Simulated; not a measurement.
# Ag: other elements on the same sites, part 2 of 2

What happens to the structure of Ag under Ag → K? Each swap replaces an element on all its sites; cell and atoms are relaxed again.

DFT r2SCAN, scalar-relativistic, plane waves, PAW. The steps go on from the part before.

## 5. Full relaxation (K)

The input, input.yaml:

```yaml
crystal:
  lattice:
    - [-2.6260503227, 2.6260503227, 2.6260503227]
    - [2.6260503227, -2.6260503227, 2.6260503227]
    - [2.6260503227, 2.6260503227, -2.6260503227]
  atoms:
    - { symbol: K, position: [0.0, 0.0, 0.0] }
basis:
  ecutwfc: 500
kpoints:
  mp_grid: { grid: [12, 12, 12] }
hamiltonian:
  xc: r2scan
scf:
  occupations: { method: gaussian, width: 0.1 }
output:
  forces: true
  stress: true
  eigenvalues: true
relax:
  adjacent_minimum: "off"
  f_tol: 0.01
  max_steps: 60
  cell: { stress_tol: 0.1 }
```

Command:

```sh
> dft run input.yaml --threads 1 --pin off --max-ram 2560MiB --backend cpu --events-out ev --progress --plain --runs-dir out
```

The program printed:

```text
Warning: RAYON_NUM_THREADS=1 ignored (pool sized by the plan → 1); use --threads N
Engine: dft, x86_64-unknown-linux-gnu
Pseudopotentials: kind: paw
Pseudopotential: K, paw, valence charge 9, recommended cutoff 500 eV (meta_gga), K.paw
Functional definition: r2SCAN
  parameter k0 = 0.174
  parameter k1 = 0.065
  parameter a1 = 4.9479
  exchange = r2scan_x(k0 = k0, k1 = k1, a1 = a1)
  correlation = r2scan_c
Crystal: 1 atoms, lattice volume = 72.438 Å³
Basis set: ecut = 500 eV, 1865 PW (Γ), exchange–correlation on 144×144×144 points (64 copies of the dense FFT grid, shifted against one another)
Bands: 9, of which v1, the nominal top of the filled ones, is band 5 counted from 1 (4 counted from 0)
Symmetry: 48 space group operations
Space group: Im-3m (ITA 229), of the structure as read, at distance tolerance 4.2e-5 Å
k-points: 72 of 1728
Non-local potential: K, projectors of the file, l = 0: 3, l = 1: 2, l = 2: 2
PAW form: soft (Blöchl's): semilocal exchange-correlation on the pseudo side does not see the compensation charge
PAW frozen core: K, regenerated for the run's functional (the file was generated under x = pbe(κ = 0.804, μ = 0.2195149727645171), c = pbe(β = 0.06672455060314922))
PAW one-centre angular grid: K, 302 points (default); XC on 160 Gauss nodes
Initial density: superposition of atomic densities (neutral atoms: chi_scale 0, normalization atom), corrected by the library's trained network
Initial wavefunctions: pseudopotential atomic-orbital guess
Functional: x = r2scan, c = r2scan; τ floored in thin density (d = 2e-4 eV/Å³)
SCF iter   1: F=—  HF=-1542.476405 eV  |F-HF|=—  |Δ(HF+E_count)|=         —  Δρ=2.25e-3  dr2=1.42e-3  dr2_τ=1.40e-4  ethr=1.77e-3  ⟨swp⟩=5.3  Hψ=4865  notcnv=0
preconditioner: auto → Kerker (q_TF=auto, 1.927 Å⁻¹)  [metal: Δε(μ)=0.075 eV  Ē_g=4.487 eV  σ=0.100 eV  W_gap=0.40  n_scr=12 (ndim 8)  ℏωp=4.4 eV  f_vac=0.000  D(μ)=0.93/eV (n_scr^D=0)]
SCF iter   2: F=—  HF=-1542.476686 eV  |F-HF|=—  |Δ(HF+E_count)|=   2.80e-4  Δρ=1.13e-3  dr2=3.75e-4  dr2_τ=2.15e-5  ethr=1.58e-5  ⟨swp⟩=2.5  Hψ=1749  notcnv=0  defer=26
SCF iter   3: F=—  HF=-1542.477224 eV  |F-HF|=—  |Δ(HF+E_count)|=   5.38e-4  Δρ=2.04e-4  dr2=4.70e-5  dr2_τ=5.10e-6  ethr=4.17e-6  ⟨swp⟩=2.4  Hψ=896  notcnv=0  defer=26
SCF iter   4: F=—  HF=-1542.477271 eV  |F-HF|=—  |Δ(HF+E_count)|=   4.71e-5  Δρ=7.05e-5  dr2=6.12e-6  dr2_τ=2.39e-7  ethr=5.22e-7  ⟨swp⟩=2.3  Hψ=861  notcnv=0  defer=26
iter 5 did not close the SCF: its close was put off for the readings that it lacked (scf_convergence_deferred on its scf_iter line)
SCF iter   5: F=-1542.477272 eV  HF=-1542.477272 eV  |F-HF|=1.63e-7  |Δ(HF+E_count)|=   1.59e-6  Δρ=1.28e-5  dr2=8.35e-8  dr2_τ=1.31e-8  ethr=6.80e-8  ⟨swp⟩=2.5  Hψ=899  notcnv=0  defer=26
SCF iter   6: F=-1542.477272 eV  HF=-1542.477272 eV  |F-HF|=1.23e-10  |Δ(HF+E_count)|=   1.92e-7  Δρ=1.30e-6  dr2=1.10e-9  dr2_τ=1.08e-10  ethr=9.27e-10  ⟨swp⟩=4.0  Hψ=2771  notcnv=0
SCF 1 converged in 6 iterations: F = -1542.477272 eV  dr2 = 1.10e-9
relax step   1: F+E_penalty+E_count = -1542.47727245 eV  Δ(F+E_penalty+E_count) = +0.000e0 eV  max|allowed force component| = 0.000e0 eV/Å  Δτ_max = 0.0000 Å  P = +0.207 GPa  Ω = 72.438 Å³  (6 SCF iters, dr2 threshold 1.00e-7 eV, accepted)
Crystal: 1 atoms, lattice volume = 72.889 Å³
Initial density: handed on by an earlier stage of this run
Initial wavefunctions: those handed on with the density
iter 1 solved again at ethr=1.25e-7 eV; its pass at ethr=3.10e-3 eV (dr2=1.12e-5 eV) is discarded
SCF iter   1: F=—  HF=-1542.477258 eV  |F-HF|=—  |Δ(HF+E_count)|=         —  Δρ=7.04e-5  dr2=5.15e-6  dr2_τ=1.75e-4  ethr=1.25e-7  ⟨swp⟩=2.0  Hψ=5326  notcnv=0
preconditioner: auto → Kerker (q_TF=auto, 1.925 Å⁻¹)  [metal: Δε(μ)=0.074 eV  Ē_g=4.444 eV  σ=0.100 eV  W_gap=0.39  n_scr=12 (ndim 8)  ℏωp=4.3 eV  f_vac=0.000  D(μ)=0.94/eV (n_scr^D=0)]
SCF iter   2: F=—  HF=-1542.477806 eV  |F-HF|=—  |Δ(HF+E_count)|=   5.48e-4  Δρ=2.24e-5  dr2=2.71e-7  dr2_τ=2.72e-7  ethr=5.72e-8  ⟨swp⟩=2.3  Hψ=998  notcnv=0
SCF iter   3: F=—  HF=-1542.477807 eV  |F-HF|=—  |Δ(HF+E_count)|=   8.21e-7  Δρ=1.45e-5  dr2=1.22e-7  dr2_τ=1.29e-8  ethr=1.11e-9  ⟨swp⟩=6.3  Hψ=4106  notcnv=0
SCF iter   4: F=-1542.477807 eV  HF=-1542.477807 eV  |F-HF|=3.60e-9  |Δ(HF+E_count)|=   6.80e-8  Δρ=3.37e-6  dr2=1.24e-8  dr2_τ=6.11e-10  ethr=1.11e-9  ⟨swp⟩=5.0  Hψ=3192  notcnv=0
SCF 2 converged in 4 iterations: F = -1542.477807 eV  dr2 = 1.24e-8
relax step   2: F+E_penalty+E_count = -1542.47780709 eV  Δ(F+E_penalty+E_count) = -5.346e-4 eV  max|allowed force component| = 0.000e0 eV/Å  Δτ_max = 0.0000 Å  P = +0.182 GPa  Ω = 72.889 Å³  energy of the carried Pulay correction = -1.125e-5 eV  (4 SCF iters, dr2 threshold 1.00e-7 eV, accepted)
Crystal: 1 atoms, lattice volume = 76.235 Å³
Basis set: ecut = 500 eV, 1961 PW (Γ), exchange–correlation on 144×144×144 points (64 copies of the dense FFT grid, shifted against one another)
iter 1 solved again at ethr=3.59e-6 eV; its pass at ethr=3.10e-3 eV (dr2=3.23e-4 eV) is discarded
SCF iter   1: F=—  HF=-1542.448607 eV  |F-HF|=—  |Δ(HF+E_count)|=         —  Δρ=5.95e-4  dr2=3.49e-4  dr2_τ=9.22e-3  ethr=3.59e-6  ⟨swp⟩=2.0  Hψ=5565  notcnv=0
preconditioner: auto → Kerker (q_TF=auto, 1.911 Å⁻¹)  [metal: Δε(μ)=0.073 eV  Ē_g=4.359 eV  σ=0.100 eV  W_gap=0.39  n_scr=12 (ndim 8)  ℏωp=4.3 eV  f_vac=0.000  D(μ)=0.95/eV (n_scr^D=0)]
SCF iter   2: F=—  HF=-1542.479644 eV  |F-HF|=—  |Δ(HF+E_count)|=   3.10e-2  Δρ=2.16e-4  dr2=2.46e-5  dr2_τ=2.52e-5  ethr=3.59e-6  ⟨swp⟩=2.3  Hψ=1319  notcnv=0
SCF iter   3: F=—  HF=-1542.479673 eV  |F-HF|=—  |Δ(HF+E_count)|=   2.91e-5  Δρ=1.33e-4  dr2=1.00e-5  dr2_τ=1.32e-6  ethr=2.73e-7  ⟨swp⟩=2.5  Hψ=976  notcnv=0
SCF iter   4: F=—  HF=-1542.479676 eV  |F-HF|=—  |Δ(HF+E_count)|=   2.66e-6  Δρ=2.79e-5  dr2=8.89e-7  dr2_τ=4.04e-8  ethr=1.11e-7  ⟨swp⟩=2.0  Hψ=901  notcnv=0
SCF iter   5: F=—  HF=-1542.479677 eV  |F-HF|=—  |Δ(HF+E_count)|=   6.68e-7  Δρ=2.60e-5  dr2=5.19e-7  dr2_τ=9.11e-8  ethr=9.88e-9  ⟨swp⟩=2.5  Hψ=904  notcnv=0
SCF iter   6: F=—  HF=-1542.479677 eV  |F-HF|=—  |Δ(HF+E_count)|=   1.80e-7  Δρ=1.41e-5  dr2=1.69e-7  dr2_τ=1.80e-8  ethr=5.77e-9  ⟨swp⟩=2.0  Hψ=892  notcnv=0
SCF iter   7: F=—  HF=-1542.479677 eV  |F-HF|=—  |Δ(HF+E_count)|=  6.18e-10  Δρ=1.08e-5  dr2=9.89e-8  dr2_τ=1.05e-8  ethr=9.15e-10  ⟨swp⟩=3.3  Hψ=1607  notcnv=0
SCF iter   8: F=-1542.479677 eV  HF=-1542.479677 eV  |F-HF|=7.57e-9  |Δ(HF+E_count)|=   3.64e-9  Δρ=5.62e-6  dr2=2.71e-8  dr2_τ=2.82e-9  ethr=9.15e-10  ⟨swp⟩=4.5  Hψ=3248  notcnv=0
SCF 3 converged in 8 iterations: F = -1542.479677 eV  dr2 = 2.71e-8
relax step   3: F+E_penalty+E_count = -1542.47967662 eV  Δ(F+E_penalty+E_count) = -1.870e-3 eV  max|allowed force component| = 0.000e0 eV/Å  Δτ_max = 0.0000 Å  P = +0.011 GPa  Ω = 76.235 Å³  energy of the carried Pulay correction = -9.276e-5 eV  (8 SCF iters, dr2 threshold 8.24e-8 eV, accepted)
Initial wavefunctions: pseudopotential atomic-orbital guess (no wavefunctions were taken with the density)
iter 1 solved again at ethr=4.49e-8 eV; its pass at ethr=3.10e-3 eV (dr2=4.04e-6 eV) is discarded
SCF iter   1: F=—  HF=-1542.479778 eV  |F-HF|=—  |Δ(HF+E_count)|=         —  Δρ=3.96e-5  dr2=1.33e-7  dr2_τ=5.21e-7  ethr=4.49e-8  ⟨swp⟩=3.2  Hψ=7007  notcnv=0
preconditioner: auto → Kerker (q_TF=auto, 1.911 Å⁻¹)  [metal: Δε(μ)=0.073 eV  Ē_g=4.369 eV  σ=0.100 eV  W_gap=0.39  n_scr=12 (ndim 8)  ℏωp=4.3 eV  f_vac=0.000  D(μ)=0.95/eV (n_scr^D=0)]
SCF iter   2: F=—  HF=-1542.479778 eV  |F-HF|=—  |Δ(HF+E_count)|=   5.11e-8  Δρ=2.09e-5  dr2=4.27e-8  dr2_τ=3.10e-8  ethr=1.48e-9  ⟨swp⟩=2.0  Hψ=909  notcnv=0
SCF iter   3: F=—  HF=-1542.479778 eV  |F-HF|=—  |Δ(HF+E_count)|=   1.57e-8  Δρ=1.18e-6  dr2=7.12e-10  dr2_τ=3.26e-10  ethr=4.74e-10  ⟨swp⟩=2.4  Hψ=976  notcnv=0
SCF iter   4: F=—  HF=-1542.479778 eV  |F-HF|=—  |Δ(HF+E_count)|=   2.86e-9  Δρ=4.13e-7  dr2=1.63e-10  dr2_τ=1.20e-11  ethr=7.91e-12  ⟨swp⟩=2.0  Hψ=976  notcnv=0
SCF iter   5: F=-1542.479778 eV  HF=-1542.479778 eV  |F-HF|=9.32e-12  |Δ(HF+E_count)|=  8.44e-11  Δρ=9.17e-8  dr2=1.21e-11  dr2_τ=9.62e-13  ethr=1.00e-12  ⟨swp⟩=4.4  Hψ=2009  notcnv=0
SCF 4 converged in 5 iterations: F = -1542.479778 eV  dr2 = 1.21e-11
relax step   4: F+E_penalty+E_count = -1542.47977836 eV  Δ(F+E_penalty+E_count) = -1.017e-4 eV  max|allowed force component| = 0.000e0 eV/Å  Δτ_max = 0.0000 Å  P = +0.012 GPa  Ω = 76.235 Å³  stress off target by 1.19e-2 GPa  SCF on the basis re-selected at this cell (its energy is not comparable with the rows above)  (5 SCF iters)
basis re-selected at this cell: Δ(F+E_penalty+E_count) = -1.017e-4 eV, ΔP = +0.001 GPa vs the last step (what re-selecting the basis moved, of the pressure what is left beyond the Pulay correction that the steps carried, after the strain that the cell walked since its last selection, with what the two solves' SCF thresholds leave and, on support functions, any second-order correction that the steps lacked; it is no measure of the basis error at this ecutwfc). This SCF's stress stands 1.19e-2 GPa from its target on what of the cell is left free (relax.cell.stress_tol is 1.00e-1 GPa) and its largest allowed force component is 0.00e0 eV/Å (relax.f_tol is 1.00e-2 eV/Å): within both
SCF converged after 5 iterations
Free energy (F): -1542.479778 eV
Harris-Foulkes:  -1542.479778 eV  (|F-HF|=9.32e-12)
Internal energy: -1542.475027 eV  (E = F + TS)
E sigma→0 (E₀):  -1542.477403 eV
Entropy (-TS):   -0.004751 eV (-4.751 meV/atom)
Fermi energy:    1.652238 eV
--- Per-component energies (eV) ---
  E_band       = -150.864723
  E_kinetic    = 252.165945
  E_local      = -761.849579  (includes V_loc(G=0)·N_el)
  E_nonlocal   = 12.761039
  E_hartree    = 272.024244
  E_xc         = -132.215310
  E_vxc        = -184.005268  (∫ρ·V_xc dr)
  E_paw        = -787.893391  (= ΣΔE_a)
  E_vpaw       = -25.167246  (= ΣTr[D̂ρ^β])
  E_aug_tail   = -0.000002  (compensation charges beyond the density's cutoff)
  E_vtau       = 11.181987  (kinetic-family band-sum trace: ∫τ·v_τ [+ j·A + Jᵃ·Aᵃ] dr)
  E_ewald      = -397.271788
  E_core_change = -0.196185  (= ΣΔE_core)
  E_smearing   = -0.004751  (= −TS)
  E_closure    = 0.000000  (closes the sum)
  Σ components = -1542.479778   (vs F -1542.479778, Δ=0.00e0)
--- Forces (eV/Å), atoms counted from 1 ---
  atom   1  K      0.00000000    -0.00000000    -0.00000000
  max |Σ_I F_I| component: 6.57e-31 eV/Å
--- Stress (GPa, compression-positive) ---
        0.011927       0.000000       0.000000
       -0.000000       0.011927       0.000000
        0.000000      -0.000000       0.011927
  P = ⅓ Tr σ = 0.0119 GPa (0.119 kbar)
--- Band table (eV; the first three rows and the last of 72) ---
  k-point 0: bands = ["-31.9357", "-14.6097", "-14.6097", "-14.6097", "-0.5845", "6.3861", "6.3861", "6.3861", "7.3159"]
  k-point 1: bands = ["-31.9354", "-14.6140", "-14.6111", "-14.6097", "-0.4949", "6.2346", "6.2592", "6.4547", "7.1430"]
  k-point 2: bands = ["-31.9347", "-14.6255", "-14.6149", "-14.6097", "-0.2297", "5.6590", "5.9662", "6.6586", "7.0582"]
  k-point 71: bands = ["-31.9291", "-14.6542", "-14.6542", "-14.6542", "3.4731", "3.4731", "5.3390", "5.3390", "5.3390"]
--- Relaxed structure (3 steps of the walk, 3 accepted, 1 SCFs on fresh bases) ---
  F+E_penalty+E_count = -1542.47977836 eV   max|allowed force component| = 0.000e0 eV/Å   (the final SCF, on the basis selected at the relaxed cell)
  cell:  # Å, volume = 76.2355 Å³
    - [-2.6711545579735474, 2.6711545579735474, 2.6711545579735474]
    - [2.6711545579735474, -2.6711545579735474, 2.6711545579735474]
    - [2.6711545579735474, 2.6711545579735474, -2.6711545579735474]
  atoms:
    - { symbol: K, position: [0.0, 0.0, 0.0] }
```

Run time: 62 s. Hardware: 1 thread of Intel Xeon at 2.50GHz (Skylake/Cascade Lake), shared host; peak memory 0.59 GiB.

Step by step:

```csv
step,energy from step 1 (eV/cell),largest force component (eV/Å),pressure (GPa),volume (Å³)
1,0.0000,0.0000,0.21,72.44
2,-0.0005,0.0000,0.18,72.89
3,-0.0024,0.0000,0.01,76.24
4,-0.0025,0.0000,0.01,76.24
```

Step 1 is the start. Step 4 repeats the geometry before it on a plane-wave basis chosen anew for that cell, so its energy need not be comparable with the rows above.

Lengths and angles in the start's conventional setting:

|  | before | after | change |
| --- | --- | --- | --- |
| a (Å) | 5.252 | 5.342 | +1.7 % |
| b (Å) | 5.252 | 5.342 | +1.7 % |
| c (Å) | 5.252 | 5.342 | +1.7 % |
| volume (Å³/atom) | 72.44 | 76.24 | +5.2 % |
| shortest distance (Å) | 4.548 | 4.627 | +1.7 % |
| space group (0.01 Å) | Im-3m | Im-3m | same |

Forces and stress were held to the start's 48 operations: a distortion of lower symmetry was not tested.

## 6. Side by side

```csv
swap,formula,volume (Å³/atom),a (Å),b (Å),c (Å),gap (eV),space group
none,Ag,17.46,2.831,2.831,2.831,metal,Im-3m (229)
Ag → Pd,Pd,15.03,2.693,2.693,2.693,metal,Im-3m (229)
Ag → K,K,76.24,4.627,4.627,4.627,metal,Im-3m (229)
```

Lengths are those of the computed cell. Rows of earlier swaps come from the sessions before.

## 7. What came out

This closing draws on all 2 parts.

```
  quantity                            value
Ag → K (K)  76.24 Å³/atom, gap none (metal)
```

Per atom and against the relaxed parent, K is the largest of the new crystals (+336.6 %) and Pd the smallest (-13.9 %). All of them are metals at this level. Measured lattice constant a of K: 5.334 Å (293.15 K; a printed reference work, data compilation). This calculation gives 5.342 Å (+0.2 %). That is the cell relaxed with r2SCAN. The calculation is for a static lattice.
